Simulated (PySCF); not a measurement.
# B2PLYP/cc-pVTZ run of ClF (chlorine monofluoride)

Aim: the energy change on altering one bond length of ClF (chlorine monofluoride) at B2PLYP/cc-pVTZ, from 2 runs. Input form: a Python script.

The calculation is run with PySCF 2.14.0.

2 further runs of the same task are left out: 2 set aside as unsound or not needed.

**Experimental background.**

These values for the free ClF molecule come from reference works and suit a general check of a calculation better than a fine test.

The equilibrium Cl–F distance is given as $1.63$ Å [4], and a second compilation has $1.6281$ Å [5]. The two agree on rounding, and the equilibrium distance can be set directly beside a computed energy minimum.

For the bond dissociation energy, the compiled values are $61.0$ kcal/mol at 298 K [1], $60.5$ kcal/mol [2] and $60.3$ kcal/mol [3], a span of $0.7$ kcal/mol. A static bond energy computed without spin-orbit coupling lies above the 0 K dissociation energy by roughly 2 kcal/mol, about half of it zero-point energy and half the spin-orbit lowering of the free atoms, while the 298 K enthalpy is itself roughly 1 kcal/mol above the 0 K value.

The formation enthalpies agree less well. At 298 K one compilation gives $-13.5$ kcal/mol [10] and another $-50.3$ kJ/mol [11], or about $-12$ kcal/mol; an old value for 0 K is $-12.12 \pm 0.6$ kcal/mol [9]. The quantity hardly changes between these temperatures, so all three can be compared. Taken with the well-known enthalpies of the free atoms, the 298 K bond energy implies about $-13$ kcal/mol, which favours the more negative figure; the other two are doubtful.

The dipole moment is $0.88$ D [4] or $0.89$ D [6], which tests the magnitude of a computed dipole to about a hundredth of a debye.

The quadrupole coupling constant $eqQ$ of $^{35}$Cl is $-146.0$ MHz [8], and the same magnitude appears unsigned in another compilation [7]. A computed field gradient at chlorine must first be converted with a nuclear quadrupole moment, whose adopted value affects the comparison.

Sources

[1] a printed reference work, on bond dissociation energies of gaseous molecules
[2] a printed reference work, on bond properties of heteronuclear diatomic molecules
[3] a printed reference work, on bond lengths and energies of heteronuclear diatomics
[4] a printed reference work, on bond lengths and dipole moments of small molecules
[5] a printed reference work, on bond force constants and lengths of diatomic molecules
[6] a printed reference work, on preparation and properties of halogen fluorides
[7] a printed reference work, on nuclear quadrupole coupling in diatomic halides
[8] a printed reference work, on nuclear quadrupole coupling constants in molecules
[9] a printed reference work, on enthalpies of formation of small gas molecules
[10] a printed reference work, on thermodynamic properties of gaseous interhalogen compounds
[11] a printed reference work, on standard thermodynamic properties of inorganic substances

This is context; the session makes no direct comparison.

## Step 1: The structure to begin with

ClF: 2 atoms, total charge 0, spin state singlet. SMILES: `FCl`. The coordinates come from a PBE0-D4/def2-TZVP relaxation.

Bond lengths: F1–Cl2 1.620 Å.

## Step 2: A single-point energy at B2PLYP/cc-pVTZ

geometry.xyz reads:

```xyz
2

F      0.000000     0.000000     0.031290
Cl     0.000000     0.000000     1.650960
```

job.py reads:

```python
from pyscf import gto, dft, mp

mol = gto.M(
    atom='geometry.xyz',
    charge=0,
    basis='cc-pvtz',
    max_memory=1860,
    verbose=3,
)

mf = dft.RKS(mol)
mf.xc = '0.53*HF + 0.47*B88, 0.73*LYP'
mf.grids.level = 5
mf.conv_tol = 1e-10
mf.kernel()
if not mf.converged:
    mf = mf.newton().run(mf.mo_coeff, mf.mo_occ)

pt = mp.MP2(mf, frozen=6).run()
etot = mf.e_tot + 0.27 * pt.e_corr
print('PT2 part  %.8f' % (0.27 * pt.e_corr))
print(f'total energy: {etot:.8f} hartree')
```

Launch:

```sh
OMP_NUM_THREADS=1 python job.py
```

What it wrote:

```text
converged SCF energy = -559.689749390374
E(RMP2) = -560.223441159644  E_corr = -0.533691769270057
E(SCS-RMP2) = -560.213263928595  E_corr = -0.523514538220722
PT2 part  -0.14409678
total energy: -559.83384617 hartree
```

Wall time 3.6 s (1 thread of Arm Neoverse V2, shared host); peak memory 0.3 GiB.

## Step 3: The distorted shape

job.py reads:

```python
from pyscf import gto, dft, mp

mol = gto.M(
    atom='''
F      0.000000     0.000000    -0.859145
Cl     0.000000     0.000000     3.119862
''',
    verbose=4,
    max_memory=1860,
    basis='cc-pvtz',
    unit='bohr',
)

mf = dft.RKS(mol)
mf.xc = '0.53*HF + 0.47*B88, 0.73*LYP'
mf.conv_tol = 1e-10
mf.grids.level = 5
mf.kernel()
if not mf.converged:
    mf = mf.newton().run(mf.mo_coeff, mf.mo_occ)

pt = mp.MP2(mf, frozen=6).run()
e_final = mf.e_tot + 0.27 * pt.e_corr
print('PT2 part  %.8f' % (0.27 * pt.e_corr))
print('E = %.10f Eh' % e_final)
```

Launch:

```sh
OMP_NUM_THREADS=1 python job.py
```

What it wrote:

```text
PySCF version 2.14.0

[INPUT] num. atoms = 2
[INPUT] num. electrons = 26
[INPUT] charge = 0
[INPUT] spin (= nelec alpha-beta = 2S) = 0
[INPUT] symmetry False subgroup None
[INPUT] Mole.unit = bohr
[INPUT] Symbol           X                Y                Z      unit          X                Y                Z       unit  Magmom
[INPUT]  1 F      0.000000000000   0.000000000000  -0.454639954876 AA    0.000000000000   0.000000000000  -0.859145000000 Bohr   0.0
[INPUT]  2 Cl     0.000000000000   0.000000000000   1.650959871615 AA    0.000000000000   0.000000000000   3.119862000000 Bohr   0.0

nuclear repulsion = 38.4518046839325
number of shells = 18
number of NR pGTOs = 101
number of NR cGTOs = 64
basis = cc-pvtz
ecp = {}

******** <class 'pyscf.dft.rks.RKS'> ********
method = RKS
initial guess = minao
damping factor = 0
level_shift factor = 0
DIIS = <class 'pyscf.scf.diis.CDIIS'>
diis_start_cycle = 1
diis_space = 8
diis_damp = 0
SCF conv_tol = 1e-10
SCF conv_tol_grad = None
SCF max_cycles = 50
direct_scf = True
direct_scf_tol = 1e-13
XC library pyscf.dft.libxc version 7.0.0
    S. Lehtola, C. Steigemann, M. J.T. Oliveira, and M. A.L. Marques.,  SoftwareX 7, 1–5 (2018)
XC functionals = 0.53*HF + 0.47*B88, 0.73*LYP
    A. D. Becke.,  Phys. Rev. A 38, 3098 (1988)
    C. Lee, W. Yang, and R. G. Parr.,  Phys. Rev. B 37, 785 (1988)
    B. Miehlich, A. Savin, H. Stoll, and H. Preuss.,  Chem. Phys. Lett. 157, 200 (1989)
radial grids:
    Treutler-Ahlrichs [JCP 102, 346 (1995); DOI:10.1063/1.469408] (M4) radial grids

becke partition: Becke, JCP 88, 2547 (1988); DOI:10.1063/1.454033
pruning grids: <function nwchem_prune>
grids dens level: 5
symmetrized grids: False
atomic radii adjust function: <function treutler_atomic_radii_adjust>
small_rho_cutoff = 0
Set gradient conv threshold to 1e-05
Initial guess from minao.
tot grids = 86928
init E= -559.412248099615
  HOMO = -0.384621701582361  LUMO = -0.315375855670977  gap/eV = 1.88428
cycle= 1 E= -559.554497159314  delta_E= -0.142  |g|= 0.531  |ddm|= 0.999
  HOMO = -0.323909794306193  LUMO = -0.167207363558962  gap/eV = 4.26409
cycle= 2 E= -559.323878461554  delta_E= 0.231  |g|= 1.23  |ddm|= 0.84
  HOMO = -0.452822849706278  LUMO = -0.20865255698047  gap/eV = 6.64421
cycle= 3 E= -559.622816465409  delta_E= -0.299  |g|= 0.0633  |ddm|= 0.538
  HOMO = -0.439394746467945  LUMO = -0.186805158448424  gap/eV = 6.87331
cycle= 4 E= -559.623578199289  delta_E= -0.000762  |g|= 0.0247  |ddm|= 0.0353
  HOMO = -0.441150082963169  LUMO = -0.189187396081294  gap/eV = 6.85625
cycle= 5 E= -559.623669963706  delta_E= -9.18e-05  |g|= 0.00815  |ddm|= 0.00848
  HOMO = -0.440536945973941  LUMO = -0.18951963549255  gap/eV = 6.83053
cycle= 6 E= -559.623682244936  delta_E= -1.23e-05  |g|= 0.00141  |ddm|= 0.00409
  HOMO = -0.440410416156239  LUMO = -0.189536404263825  gap/eV = 6.82663
cycle= 7 E= -559.623682663476  delta_E= -4.19e-07  |g|= 0.000259  |ddm|= 0.000774
  HOMO = -0.440403270095431  LUMO = -0.189542815591075  gap/eV = 6.82626
cycle= 8 E= -559.623682675449  delta_E= -1.2e-08  |g|= 8.52e-05  |ddm|= 0.000155
  HOMO = -0.440389875054942  LUMO = -0.189536702635699  gap/eV = 6.82606
cycle= 9 E= -559.623682676949  delta_E= -1.5e-09  |g|= 1.21e-05  |ddm|= 4.55e-05
  HOMO = -0.440389171471485  LUMO = -0.189537428908954  gap/eV = 6.82602
cycle= 10 E= -559.623682676975  delta_E= -2.67e-11  |g|= 4.77e-07  |ddm|= 5.65e-06
  HOMO = -0.440389301264885  LUMO = -0.189537556405174  gap/eV = 6.82602
Extra cycle  E= -559.623682676976  delta_E= -9.09e-13  |g|= 6.87e-07  |ddm|= 5.59e-07
converged SCF energy = -559.623682676976

******** <class 'pyscf.mp.mp2.RMP2'> ********
nocc = 7, nmo = 58
frozen orbitals 6
E(RMP2) = -560.21245632813  E_corr = -0.588773651154124
E(SCS-RMP2) = -560.210173111688  E_corr = -0.586490434711958
E_corr(same-spin) = -0.13850532308422
E_corr(oppo-spin) = -0.450268328069904
PT2 part  -0.15896889
E = -559.7826515628 Eh
```

Run time: 3.9 s. Hardware: 1 thread of Arm Neoverse V2, shared host; peak memory 0.3 GiB.

## Step 4: Results

Level: B2PLYP/cc-pVTZ, 6 core orbitals frozen.

```
                                                          quantity          value
                                         first shape: total energy  -559.83385 Eh
                             first shape: dipole moment (SCF part)         1.03 D
                    first shape: HOMO energy (SCF part's orbitals)      -10.87 eV
                    first shape: LUMO energy (SCF part's orbitals)       -1.08 eV
                  first shape: HOMO–LUMO gap (SCF part's orbitals)        9.79 eV
                                     distorted shape: total energy  -559.78265 Eh
                         distorted shape: dipole moment (SCF part)         2.00 D
                distorted shape: HOMO energy (SCF part's orbitals)      -11.98 eV
                distorted shape: LUMO energy (SCF part's orbitals)       -5.16 eV
              distorted shape: HOMO–LUMO gap (SCF part's orbitals)        6.83 eV
energy change with the F1–Cl2 bond stretched from 1.620 to 2.106 Å       1.393 eV
```

With the F1–Cl2 bond stretched from 1.620 to 2.106 Å the energy rises by 1.39 eV (134 kJ/mol). The first shape isn't relaxed at this level, so the change isn't measured from a minimum.
